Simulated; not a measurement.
# An interface of La2O3 on Si

The task, for Si: relax bulk La2O3, strain La2O3 to the base's plane, then build the interface, and read its line-up and energy.

Method: DFT LDA, scalar-relativistic, plane waves, PAW.

2 further runs of the same task are left out: 2 that didn't finish.

**Measured values to compare with.**

From a printed reference work, monograph, for a bulk crystal of La2O3 at 300 K: lattice constant a 3.9381 Å; lattice constant c 6.1361 Å.

The runs below are set against these values where they give the same quantity.

## 1. Starting point

The structure is cubic, space group Fd-3m (No. 227). Conventional cell: a = 5.402 Å, b = 5.402 Å, c = 5.402 Å, α = 90.00°, β = 90.00°, γ = 90.00°. Around Si (site symmetry -43m) lie 4 Si at 2.34 Å.

As a file:

```xyz
2
Lattice="0.0000 2.7010 2.7010 2.7010 0.0000 2.7010 2.7010 2.7010 0.0000" Properties=species:S:1:pos:R:3 pbc="T T T"
Si    4.0515    4.0515    4.0515
Si    2.7010    2.7010    2.7010
```

It goes back to an entry of the Materials Project.

This cell was relaxed beforehand with the same method: volume 19.70 Å³/atom, gap on the mesh 0.44 eV.

## 2. The second crystal, La2O3

The structure is trigonal, space group P-3m1 (No. 164). Conventional cell: a = 3.931 Å, b = 3.931 Å, c = 6.112 Å, α = 90.00°, β = 90.00°, γ = 120.00°. La (site symmetry 3m) is surrounded by 7 O at 2.36 to 2.72 Å. O (site symmetry 3m) has 4 La at 2.36 to 2.44 Å as nearest neighbours. O (site symmetry -3m) is surrounded by 6 La at 2.72 Å.

## 3. Quick check of gap, pressure and forces (La2O3)

input.yaml

```yaml
crystal:
  lattice:
    - [3.93077788, 0.0, 0.0]
    - [-1.96538894, 3.4041535, 0.0]
    - [0.0, 0.0, 6.11195352]
  atoms:
    - { symbol: La, position: [0.66666667, 0.33333333, 0.75376432] }
    - { symbol: La, position: [0.33333333, 0.66666667, 0.24623568] }
    - { symbol: O, position: [0.66666667, 0.33333333, 0.35410935] }
    - { symbol: O, position: [0.33333333, 0.66666667, 0.64589065] }
    - { symbol: O, position: [0.0, 0.0, 0.0] }
basis:
  ecutwfc: 420
kpoints:
  mp_grid: { grid: [6, 6, 4] }
hamiltonian:
  xc: lda
scf:
  occupations: { method: gaussian, width: 0.1 }
output:
  forces: true
  stress: true
  eigenvalues: true
```

Launch:

```sh
$ dft run input.yaml --threads 4 --pin off --max-ram 8192MiB --backend cpu --events-out ev --progress --plain --runs-dir out
```

What it wrote, cut to the lines that bear on the results:

```text
Warning: RAYON_NUM_THREADS=4 ignored (pool sized by the plan → 4); use --threads N
[...]
Pseudopotentials: kind: paw
Pseudopotential: La, paw, valence charge 11, recommended cutoff 420 eV (normal), La.paw
Pseudopotential: O, paw, valence charge 6, recommended cutoff 420 eV (normal), O.paw
Functional definition: SPW92
[...]
Crystal: 5 atoms, lattice volume = 81.784 Å³
Basis set: ecut = 420 eV, 1641 PW (Γ)
Bands: 25, of which v1, the nominal top of the filled ones, is band 20 counted from 1 (19 counted from 0)
Symmetry: 12 space group operations
Space group: P-3m1 (ITA 164), of the structure as read, at distance tolerance 4.3e-5 Å
k-points: 24 of 144
[...]
SCF converged after 8 iterations
Free energy (F): -13827.886114 eV
[...]
E sigma→0 (E₀):  -13827.886114 eV
Fermi energy:    11.184490 eV
[...]
--- Forces (eV/Å), atoms counted from 1 ---
  atom   1  La    -0.00000000     0.00000000    -0.16993628
  atom   2  La     0.00000000    -0.00000000     0.16993628
  atom   3  O      0.00000000    -0.00000000     0.01618792
  atom   4  O     -0.00000000     0.00000000    -0.01618792
  atom   5  O     -0.00000000     0.00000000     0.00000000
[...]
--- Stress (GPa, compression-positive) ---
       -6.527303       0.000000       0.000000
        0.000000      -6.527303      -0.000000
        0.000000      -0.000000      -5.934643
  P = ⅓ Tr σ = -6.3297 GPa (-63.297 kbar)
--- Band table (eV; the first three rows and the last of 24) ---
[... band rows left out ...]
[...]
```

Run time: 2.6 s. Hardware: 4 threads of Intel Xeon at 2.50GHz (Skylake/Cascade Lake), shared host; peak memory 0.42 GiB.

The probe gives pressure -6.3 GPa, largest force 0.17 eV/Å, gap on this mesh 3.73 eV.

## 4. The relaxation (La2O3)

input.yaml, as its differences from that of step 3:

```diff
@@ -18,3 +18,3 @@
 scf:
-  occupations: { method: gaussian, width: 0.1 }
+  occupations: { method: gaussian, width: 0.02 }
 output:
@@ -23 +23,10 @@
   eigenvalues: true
+  write_density: true
+  write_potential: true
+  elf: true
+  volumetric_format: npy
+relax:
+  adjacent_minimum: "off"
+  f_tol: 0.005
+  max_steps: 80
+  cell: { stress_tol: 0.05 }
```

Launch:

```sh
$ dft run input.yaml --threads 4 --pin off --max-ram 8192MiB --backend cpu --events-out ev --progress --plain --runs-dir out
```

What it wrote:

```text
Warning: RAYON_NUM_THREADS=4 ignored (pool sized by the plan → 4); use --threads N
Engine: dft, x86_64-unknown-linux-gnu
[... 4 set-up lines as earlier in the session ...]
  exchange = slater_x
  correlation = pw_c
Crystal: 5 atoms, lattice volume = 81.784 Å³
Basis set: ecut = 420 eV, 1641 PW (Γ)
Bands: 25, of which v1, the nominal top of the filled ones, is band 20 counted from 1 (19 counted from 0)
[... 2 set-up lines as earlier in the session ...]
k-points: 24 of 144
Non-local potential: La, projectors of the file, l = 0: 3, l = 1: 2, l = 2: 2, l = 3: 3
Non-local potential: O, projectors of the file, l = 0: 2, l = 1: 2, l = 2: 1
PAW form: soft (Blöchl's): semilocal exchange-correlation on the pseudo side does not see the compensation charge
PAW frozen core: La, regenerated for the run's functional, and the local potential with it (the file was generated under x = pbe(κ = 0.804, μ = 0.2195149727645171), c = pbe(β = 0.06672455060314922))
PAW frozen core: O, regenerated for the run's functional, and the local potential with it (the file was generated under x = pbe(κ = 0.804, μ = 0.2195149727645171), c = pbe(β = 0.06672455060314922))
PAW one-centre angular grid: La, 590 points (default); XC on 64 Gauss nodes
PAW one-centre angular grid: O, 110 points (default); XC on 64 Gauss nodes
Initial density: superposition of atomic densities (neutral atoms: chi_scale 0, normalization atom), corrected by the library's trained network
Initial wavefunctions: pseudopotential atomic-orbital guess
Functional: x = slater, c = lda
SCF iter   1: F=—  HF=-13827.929702 eV  |F-HF|=—  |Δ(HF+E_count)|=         —  Δρ=1.60e-2  dr2=2.09e-1  ethr=1.77e-3  ⟨swp⟩=6.4  Hψ=2886  notcnv=0
preconditioner: auto → Resta (q_TF=auto, 2.422 Å⁻¹)  ε∞=5.1  [insulator: Δε(μ)=3.556 eV  Ē_g=12.184 eV  σ=0.020 eV  W_gap=1.00  n_scr=22 (ndim 8)  ℏωp=24.6 eV  f_vac=0.023  D(μ)=0.00/eV (n_scr^D=0)  ε∞_Penn≈5.1]
SCF iter   2: F=—  HF=-13827.892467 eV  |F-HF|=—  |Δ(HF+E_count)|=   3.72e-2  Δρ=7.20e-3  dr2=2.58e-2  ethr=5.23e-4  ⟨swp⟩=3.7  Hψ=1418  notcnv=0  defer=24
SCF iter   3: F=—  HF=-13827.886605 eV  |F-HF|=—  |Δ(HF+E_count)|=   5.86e-3  Δρ=2.10e-3  dr2=2.24e-3  ethr=6.44e-5  ⟨swp⟩=3.5  Hψ=1035  notcnv=0  defer=24
SCF iter   4: F=—  HF=-13827.886304 eV  |F-HF|=—  |Δ(HF+E_count)|=   3.01e-4  Δρ=1.14e-3  dr2=1.02e-3  ethr=5.60e-6  ⟨swp⟩=2.1  Hψ=994  notcnv=0  defer=24
SCF iter   5: F=—  HF=-13827.886110 eV  |F-HF|=—  |Δ(HF+E_count)|=   1.94e-4  Δρ=1.73e-4  dr2=2.92e-5  ethr=2.55e-6  ⟨swp⟩=2.0  Hψ=798  notcnv=0  defer=24
SCF iter   6: F=—  HF=-13827.886113 eV  |F-HF|=—  |Δ(HF+E_count)|=   3.76e-6  Δρ=5.73e-5  dr2=3.04e-6  ethr=7.30e-8  ⟨swp⟩=2.7  Hψ=1039  notcnv=0  defer=24
SCF iter   7: F=—  HF=-13827.886114 eV  |F-HF|=—  |Δ(HF+E_count)|=   4.52e-7  Δρ=1.13e-5  dr2=1.45e-7  ethr=7.60e-9  ⟨swp⟩=2.0  Hψ=803  notcnv=0  defer=24
SCF iter   8: F=-13827.886114 eV  HF=-13827.886114 eV  |F-HF|=2.96e-9  |Δ(HF+E_count)|=   5.41e-8  Δρ=2.74e-6  dr2=7.94e-9  ethr=2.50e-10  ⟨swp⟩=16.5  Hψ=4657  notcnv=0
SCF 1 converged in 8 iterations: F = -13827.886114 eV  dr2 = 7.94e-9
relax step   1: F+E_penalty+E_count = -13827.88611398 eV  Δ(F+E_penalty+E_count) = +0.000e0 eV  max|allowed force component| = 1.699e-1 eV/Å  Δτ_max = 0.0000 Å  P = -6.330 GPa  Ω = 81.784 Å³  (8 SCF iters, dr2 threshold 1.00e-7 eV, accepted)
Crystal: 5 atoms, lattice volume = 72.654 Å³
Basis set: ecut = 420 eV, 1435 PW (Γ)
Initial density: handed on by an earlier stage of this run
Initial wavefunctions: those handed on with the density
iter 1 solved again at ethr=4.38e-4 eV; its pass at ethr=3.10e-3 eV (dr2=1.75e-1 eV) is discarded
SCF iter   1: F=—  HF=-13827.869130 eV  |F-HF|=—  |Δ(HF+E_count)|=         —  Δρ=1.07e-2  dr2=1.79e-1  ethr=4.38e-4  ⟨swp⟩=1.4  Hψ=4840  notcnv=0
preconditioner: auto → Resta (q_TF=auto, 2.470 Å⁻¹)  ε∞=5.2  [insulator: Δε(μ)=3.545 eV  Ē_g=12.684 eV  σ=0.020 eV  W_gap=1.00  n_scr=22 (ndim 8)  ℏωp=26.1 eV  f_vac=0.005  D(μ)=0.00/eV (n_scr^D=0)  ε∞_Penn≈5.2]
SCF iter   2: F=—  HF=-13827.830370 eV  |F-HF|=—  |Δ(HF+E_count)|=   3.88e-2  Δρ=5.20e-3  dr2=3.61e-2  ethr=4.38e-4  ⟨swp⟩=4.2  Hψ=1221  notcnv=0
SCF iter   3: F=—  HF=-13827.821360 eV  |F-HF|=—  |Δ(HF+E_count)|=   9.01e-3  Δρ=3.40e-3  dr2=1.26e-2  ethr=9.03e-5  ⟨swp⟩=3.9  Hψ=1258  notcnv=0  defer=2
SCF iter   4: F=—  HF=-13827.818660 eV  |F-HF|=—  |Δ(HF+E_count)|=   2.70e-3  Δρ=8.89e-4  dr2=7.57e-4  ethr=3.15e-5  ⟨swp⟩=3.8  Hψ=1087  notcnv=0  defer=4
SCF iter   5: F=—  HF=-13827.818501 eV  |F-HF|=—  |Δ(HF+E_count)|=   1.59e-4  Δρ=1.66e-4  dr2=2.29e-5  ethr=1.89e-6  ⟨swp⟩=3.0  Hψ=1224  notcnv=0  defer=15
SCF iter   6: F=—  HF=-13827.818509 eV  |F-HF|=—  |Δ(HF+E_count)|=   7.49e-6  Δρ=6.15e-5  dr2=2.14e-6  ethr=5.73e-8  ⟨swp⟩=2.5  Hψ=909  notcnv=0  defer=15
SCF iter   7: F=—  HF=-13827.818509 eV  |F-HF|=—  |Δ(HF+E_count)|=   5.10e-7  Δρ=6.16e-5  dr2=2.35e-6  ethr=1.25e-9  ⟨swp⟩=14.6  Hψ=6157  notcnv=0
SCF iter   8: F=-13827.818509 eV  HF=-13827.818509 eV  |F-HF|=4.65e-9  |Δ(HF+E_count)|=   4.75e-7  Δρ=7.53e-6  dr2=2.98e-8  ethr=1.25e-9  ⟨swp⟩=8.3  Hψ=4581  notcnv=0
SCF 2 converged in 8 iterations: F = -13827.818509 eV  dr2 = 2.98e-8
relax step   2: F+E_penalty+E_count = -13827.81850862 eV  Δ(F+E_penalty+E_count) = +6.761e-2 eV  max|allowed force component| = 4.450e-1 eV/Å  Δτ_max = 0.0558 Å  P = +10.723 GPa  Ω = 72.654 Å³  energy of the carried Pulay correction = +3.657e-2 eV  (8 SCF iters, dr2 threshold 5.00e-7 eV, rejected (line search))
Crystal: 5 atoms, lattice volume = 78.270 Å³
Basis set: ecut = 420 eV, 1533 PW (Γ)
iter 1 solved again at ethr=3.18e-4 eV; its pass at ethr=3.10e-3 eV (dr2=1.27e-1 eV) is discarded
SCF iter   1: F=—  HF=-13828.009678 eV  |F-HF|=—  |Δ(HF+E_count)|=         —  Δρ=8.56e-3  dr2=1.28e-1  ethr=3.18e-4  ⟨swp⟩=1.2  Hψ=4763  notcnv=0
preconditioner: auto → Resta (q_TF=auto, 2.440 Å⁻¹)  ε∞=5.0  [insulator: Δε(μ)=3.519 eV  Ē_g=12.532 eV  σ=0.020 eV  W_gap=1.00  n_scr=22 (ndim 8)  ℏωp=25.2 eV  f_vac=0.023  D(μ)=0.00/eV (n_scr^D=0)  ε∞_Penn≈5.0]
SCF iter   2: F=—  HF=-13827.983563 eV  |F-HF|=—  |Δ(HF+E_count)|=   2.61e-2  Δρ=4.44e-3  dr2=2.54e-2  ethr=3.18e-4  ⟨swp⟩=4.6  Hψ=1241  notcnv=0
SCF iter   3: F=—  HF=-13827.977624 eV  |F-HF|=—  |Δ(HF+E_count)|=   5.94e-3  Δρ=2.48e-3  dr2=9.27e-3  ethr=6.34e-5  ⟨swp⟩=3.4  Hψ=1307  notcnv=0  defer=15
SCF iter   4: F=—  HF=-13827.975502 eV  |F-HF|=—  |Δ(HF+E_count)|=   2.12e-3  Δρ=6.71e-4  dr2=4.74e-4  ethr=2.32e-5  ⟨swp⟩=3.2  Hψ=1105  notcnv=0  defer=18
SCF iter   5: F=—  HF=-13827.975385 eV  |F-HF|=—  |Δ(HF+E_count)|=   1.16e-4  Δρ=1.70e-4  dr2=2.60e-5  ethr=1.19e-6  ⟨swp⟩=2.8  Hψ=1140  notcnv=0  defer=18
SCF iter   6: F=—  HF=-13827.975389 eV  |F-HF|=—  |Δ(HF+E_count)|=   3.72e-6  Δρ=1.92e-4  dr2=2.27e-5  ethr=6.49e-8  ⟨swp⟩=2.0  Hψ=1009  notcnv=0  defer=18
SCF iter   7: F=—  HF=-13827.975385 eV  |F-HF|=—  |Δ(HF+E_count)|=   4.34e-6  Δρ=2.78e-5  dr2=6.60e-7  ethr=5.68e-8  ⟨swp⟩=2.0  Hψ=869  notcnv=0  defer=18
SCF iter   8: F=—  HF=-13827.975387 eV  |F-HF|=—  |Δ(HF+E_count)|=   2.03e-6  Δρ=6.78e-6  dr2=3.44e-8  ethr=1.65e-9  ⟨swp⟩=2.0  Hψ=840  notcnv=0  defer=18
SCF iter   9: F=—  HF=-13827.975387 eV  |F-HF|=—  |Δ(HF+E_count)|=   2.08e-8  Δρ=8.49e-7  dr2=5.02e-10  ethr=8.59e-11  ⟨swp⟩=2.1  Hψ=962  notcnv=0  defer=18
SCF iter  10: F=-13827.975387 eV  HF=-13827.975387 eV  |F-HF|=3.64e-12  |Δ(HF+E_count)|=  2.75e-10  Δρ=1.39e-7  dr2=1.41e-11  ethr=1.00e-12  ⟨swp⟩=13.3  Hψ=4109  notcnv=0
SCF 3 converged in 10 iterations: F = -13827.975387 eV  dr2 = 1.41e-11
relax step   3: F+E_penalty+E_count = -13827.97538685 eV  Δ(F+E_penalty+E_count) = -8.927e-2 eV  max|allowed force component| = 4.899e-2 eV/Å  Δτ_max = 0.0106 Å  P = -0.618 GPa  Ω = 78.270 Å³  energy of the carried Pulay correction = +1.358e-2 eV  (10 SCF iters, accepted)
[... 11 lines left out ...]
relax step   4: F+E_penalty+E_count = -13827.97799454 eV  Δ(F+E_penalty+E_count) = -2.608e-3 eV  max|allowed force component| = 2.504e-2 eV/Å  Δτ_max = 0.0031 Å  P = +0.051 GPa  Ω = 77.853 Å³  energy of the carried Pulay correction = +1.523e-2 eV  (5 SCF iters, dr2 threshold 5.00e-7 eV, accepted)
[... 10 lines left out ...]
relax step   5: F+E_penalty+E_count = -13827.97818613 eV  Δ(F+E_penalty+E_count) = -1.916e-4 eV  max|allowed force component| = 5.678e-3 eV/Å  Δτ_max = 0.0016 Å  P = +0.008 GPa  Ω = 77.857 Å³  energy of the carried Pulay correction = +1.522e-2 eV  (5 SCF iters, dr2 threshold 7.75e-8 eV, accepted)
[... 9 lines left out ...]
relax step   6: F+E_penalty+E_count = -13827.97815914 eV  Δ(F+E_penalty+E_count) = +2.699e-5 eV  max|allowed force component| = 1.898e-3 eV/Å  Δτ_max = 0.0008 Å  P = -0.003 GPa  Ω = 77.866 Å³  energy of the carried Pulay correction = +1.518e-2 eV  (5 SCF iters, dr2 threshold 2.01e-9 eV, accepted)
[... 11 lines left out ...]
relax step   7: F+E_penalty+E_count = -13827.96658782 eV  Δ(F+E_penalty+E_count) = +1.157e-2 eV  max|allowed force component| = 1.631e-3 eV/Å  Δτ_max = 0.0000 Å  P = -0.267 GPa  Ω = 77.866 Å³  stress off target by 3.05e-1 GPa  SCF on the basis re-selected at this cell (its energy is not comparable with the rows above)  (7 SCF iters)
[... 10 lines left out ...]
relax step   8: F+E_penalty+E_count = -13827.96737720 eV  Δ(F+E_penalty+E_count) = -7.894e-4 eV  max|allowed force component| = 8.857e-4 eV/Å  Δτ_max = 0.0011 Å  P = -0.009 GPa  Ω = 77.701 Å³  energy of the carried Pulay correction = +6.361e-4 eV  (5 SCF iters, dr2 threshold 2.33e-7 eV, accepted)
iter 1 solved again at ethr=2.71e-8 eV; its pass at ethr=3.10e-3 eV (dr2=1.08e-5 eV) is discarded
SCF iter   1: F=—  HF=-13827.966778 eV  |F-HF|=—  |Δ(HF+E_count)|=         —  Δρ=1.93e-5  dr2=7.07e-8  ethr=2.71e-8  ⟨swp⟩=4.2  Hψ=4775  notcnv=0
preconditioner: auto → Resta (q_TF=auto, 2.442 Å⁻¹)  ε∞=5.1  [insulator: Δε(μ)=3.742 eV  Ē_g=12.530 eV  σ=0.020 eV  W_gap=1.00  n_scr=22 (ndim 8)  ℏωp=25.3 eV  f_vac=0.016  D(μ)=0.00/eV (n_scr^D=0)  ε∞_Penn≈5.1]
SCF iter   2: F=—  HF=-13827.966777 eV  |F-HF|=—  |Δ(HF+E_count)|=   3.82e-7  Δρ=1.01e-5  dr2=1.65e-8  ethr=1.77e-10  ⟨swp⟩=2.0  Hψ=1066  notcnv=0
SCF iter   3: F=—  HF=-13827.966777 eV  |F-HF|=—  |Δ(HF+E_count)|=   7.13e-9  Δρ=4.01e-6  dr2=1.11e-8  ethr=4.12e-11  ⟨swp⟩=2.0  Hψ=1030  notcnv=0
SCF iter   4: F=—  HF=-13827.966777 eV  |F-HF|=—  |Δ(HF+E_count)|=   1.59e-9  Δρ=6.70e-7  dr2=6.06e-10  ethr=2.76e-11  ⟨swp⟩=2.0  Hψ=824  notcnv=0
SCF iter   5: F=—  HF=-13827.966777 eV  |F-HF|=—  |Δ(HF+E_count)|=  1.13e-10  Δρ=3.97e-7  dr2=1.00e-10  ethr=1.51e-12  ⟨swp⟩=2.2  Hψ=865  notcnv=0
SCF iter   6: F=-13827.966777 eV  HF=-13827.966777 eV  |F-HF|=3.64e-11  |Δ(HF+E_count)|=    0.00e0  Δρ=2.24e-7  dr2=3.05e-11  ethr=1.00e-12  ⟨swp⟩=7.6  Hψ=3281  notcnv=0
SCF 9 converged in 6 iterations: F = -13827.966777 eV  dr2 = 3.05e-11
relax step   9: F+E_penalty+E_count = -13827.96677738 eV  Δ(F+E_penalty+E_count) = +5.998e-4 eV  max|allowed force component| = 9.026e-4 eV/Å  Δτ_max = 0.0000 Å  P = -0.017 GPa  Ω = 77.701 Å³  stress off target by 2.60e-2 GPa  SCF on the basis re-selected at this cell (its energy is not comparable with the rows above)  (6 SCF iters)
basis re-selected at this cell: Δ(F+E_penalty+E_count) = +5.998e-4 eV, ΔP = -0.008 GPa vs the last step (what re-selecting the basis moved, of the pressure what is left beyond the Pulay correction that the steps carried, after the strain that the cell walked since its last selection, with what the two solves' SCF thresholds leave and, on support functions, any second-order correction that the steps lacked; it is no measure of the basis error at this ecutwfc). This SCF's stress stands 2.60e-2 GPa from its target on what of the cell is left free (relax.cell.stress_tol is 5.00e-2 GPa) and its largest allowed force component is 9.03e-4 eV/Å (relax.f_tol is 5.00e-3 eV/Å): within both
SCF converged after 6 iterations
Free energy (F): -13827.966777 eV
Harris-Foulkes:  -13827.966777 eV  (|F-HF|=3.64e-11)
Internal energy: -13827.966777 eV  (E = F + TS)
E sigma→0 (E₀):  -13827.966777 eV
Fermi energy:    11.927404 eV
--- Per-component energies (eV) ---
  E_band       = 10.291613
  E_kinetic    = 913.235653
  E_local      = -1474.752279  (includes V_loc(G=0)·N_el)
  E_nonlocal   = 350.278108
  E_hartree    = 523.859782
  E_xc         = -498.485322
  E_vxc        = -580.055123  (∫ρ·V_xc dr)
  E_paw        = -10930.534626  (= ΣΔE_a)
  E_vpaw       = -246.141638  (= ΣTr[D̂ρ^β])
  E_aug_tail   = 0.007410  (compensation charges beyond the density's cutoff)
  E_ewald      = -2712.511699
  E_core_change = 0.936197  (= ΣΔE_core)
  E_smearing   = -0.000000  (= −TS)
  E_closure    = 0.000000  (closes the sum)
  Σ components = -13827.966777   (vs F -13827.966777, Δ=0.00e0)
--- Forces (eV/Å), atoms counted from 1 ---
  atom   1  La    -0.00000000     0.00000000    -0.00083010
  atom   2  La     0.00000000    -0.00000000     0.00083010
  atom   3  O      0.00000000    -0.00000000    -0.00090259
  atom   4  O     -0.00000000     0.00000000     0.00090259
  atom   5  O     -0.00000000    -0.00000000     0.00000000
  max |Σ_I F_I| component: 1.85e-17 eV/Å
--- Stress (GPa, compression-positive) ---
       -0.012143       0.000000       0.000000
        0.000000      -0.012143       0.000000
        0.000000       0.000000      -0.025973
  P = ⅓ Tr σ = -0.0168 GPa (-0.168 kbar)
--- Band table (eV; the first three rows and the last of 24) ---
  k-point 0: bands = ["-19.5861", "-19.2612", "-6.8838", "-5.4394", "-5.0208", "-2.9940", "-2.9940", "-2.6929", "-2.6929", "-2.5389", "-1.7561", "7.4255", "7.4255", "7.7327", "7.7327", "7.9022", "8.2108", "9.5682", "9.5682", "9.8546", "14.3279", "14.5609", "14.5609", "15.4073", "15.5398"]
  k-point 1: bands = ["-19.5408", "-19.3107", "-6.7654", "-5.4515", "-5.2075", "-2.9546", "-2.9546", "-2.7340", "-2.7340", "-2.4312", "-1.7375", "7.2115", "7.2115", "7.4599", "7.9232", "7.9232", "8.6489", "9.5252", "9.6297", "9.6297", "14.4851", "14.6530", "14.6530", "15.3572", "15.5407"]
  k-point 2: bands = ["-19.4375", "-19.4182", "-6.6113", "-5.5763", "-5.3046", "-2.8858", "-2.8858", "-2.8043", "-2.8043", "-2.3405", "-1.7152", "7.0851", "7.0851", "7.2604", "8.0202", "8.0202", "8.9328", "9.1209", "9.7021", "9.7021", "14.7400", "14.7400", "14.7446", "15.1431", "15.5470"]
  k-point 23: bands = ["-19.2421", "-19.2421", "-7.2614", "-7.2614", "-5.6967", "-3.6766", "-2.9641", "-2.9641", "-2.3932", "-1.3142", "-1.3142", "7.5765", "7.5765", "8.2534", "8.5416", "8.5416", "9.4476", "9.7551", "9.7551", "9.8481", "14.2571", "14.9043", "15.0483", "15.0483", "15.3766"]
--- Relaxed structure (7 steps of the walk, 6 accepted, 2 SCFs on fresh bases) ---
  F+E_penalty+E_count = -13827.96677738 eV   max|allowed force component| = 9.026e-4 eV/Å   (the final SCF, on the basis selected at the relaxed cell)
  cell:  # Å, volume = 77.7012 Å³
    - [3.8826898818910265, 9.301689177917993e-34, 1.2333499123168686e-84]
    - [-1.9413449409455132, 3.362508072734431, 1.2083248689275661e-33]
    - [1.917731698125678e-84, 2.169474859218581e-33, 5.951568931050349]
  atoms:
    - { symbol: La, position: [0.6666666666666665, 0.3333333333333333, 0.7560149460906377] }
    - { symbol: La, position: [0.3333333333333333, 0.6666666666666666, 0.24398505390936243] }
    - { symbol: O, position: [0.6666666666666665, 0.3333333333333333, 0.3534560054913884] }
    - { symbol: O, position: [0.3333333333333333, 0.6666666666666666, 0.6465439945086118] }
    - { symbol: O, position: [3.461766424458756e-35, 1.6972765277934237e-35, 5.676494332950384e-20] }
```

It took 24 s on 4 threads of Intel Xeon at 2.50GHz (Skylake/Cascade Lake), shared host; peak memory 0.46 GiB.

Step by step:

```csv
step,E - E(step 1) (eV/cell),largest force component (eV/Å),pressure (GPa),volume (Å³)
1,0.0000,0.1699,-6.33,81.78
2,0.0676,0.4450,10.72,72.65
3,-0.0893,0.0490,-0.62,78.27
4,-0.0919,0.0250,0.05,77.85
5,-0.0921,0.0057,0.01,77.86
6,-0.0920,0.0019,0.00,77.87
7,-0.0805,0.0016,-0.27,77.87
8,-0.0813,0.0009,-0.01,77.70
9,-0.0807,0.0009,-0.02,77.70
```

Step 1 is the start. Steps 7, 9 each repeat the geometry before them on a plane-wave basis chosen anew, so the energy can jump there without any move. Step 2 was tried and not accepted.

|  | before | after | change |
| --- | --- | --- | --- |
| a (Å) | 3.931 | 3.883 | -1.2 % |
| b (Å) | 3.931 | 3.883 | -1.2 % |
| c (Å) | 6.112 | 5.952 | -2.6 % |
| volume (Å³/atom) | 16.36 | 15.54 | -5.0 % |
| shortest distance (Å) | 2.363 | 2.334 | -1.2 % |
| space group (0.01 Å) | P-3m1 | P-3m1 | same |

The run keeps the 12 symmetry operations of the start, so it could not have lowered the symmetry.

Density in a lattice plane of the grid's cell (edges 3.88 and 5.95 Å, at 0.333 of the third edge), which holds La and O.

Ten even steps from ' ' (0.06 e/Å³) to '@' (7.02 e/Å³):
```
                                
                  ........      
                ..::::::::....  
              ..::::::::::::..  
              ..::::....::::..  
              ..::::::::::::..  
                ....::::::..    
                    ......      
                                
                                
                  ..::--::..    
                ..==####++::    
                ::++@@@@##--..  
                ..--**##++::    
                  ..::::..      
                                
                                
                                
                                
                                
```
Columns run along the first of these edges and rows up along the second, over one cell in 16 and 20 even steps from the bottom left corner. Atoms in the plane (fractional): La at (0.67, 0.76), O at (0.67, 0.35).

ELF in the same plane.

Ten even steps from '0' (0.02) to '9' (0.85):
```
1344320135776421
0122101489999952
1000003799879984
1000015996214896
2011115994002897
1133214897336996
1245312699989973
0355411257888631
0233210012332100
0011000134555320
0000002589999862
0000003799778984
1234212698547983
1466522599879962
2477631379999741
1456531136887410
1233210012443100
0111100000000000
1222211000000000
2344421000111001
```
Columns run along the first of these edges and rows up along the second, over one cell in 16 and 20 even steps from the bottom left corner. Atoms in the plane (fractional): La at (0.67, 0.76), O at (0.67, 0.35).

Both are smooth fields of the valence electrons: close to the nuclei they are not physical.

Maxima of ELF outside the ion cores: 0.83 in the shell around O, 0.6 Å from O.

(Part 1 of 4 ends here.)
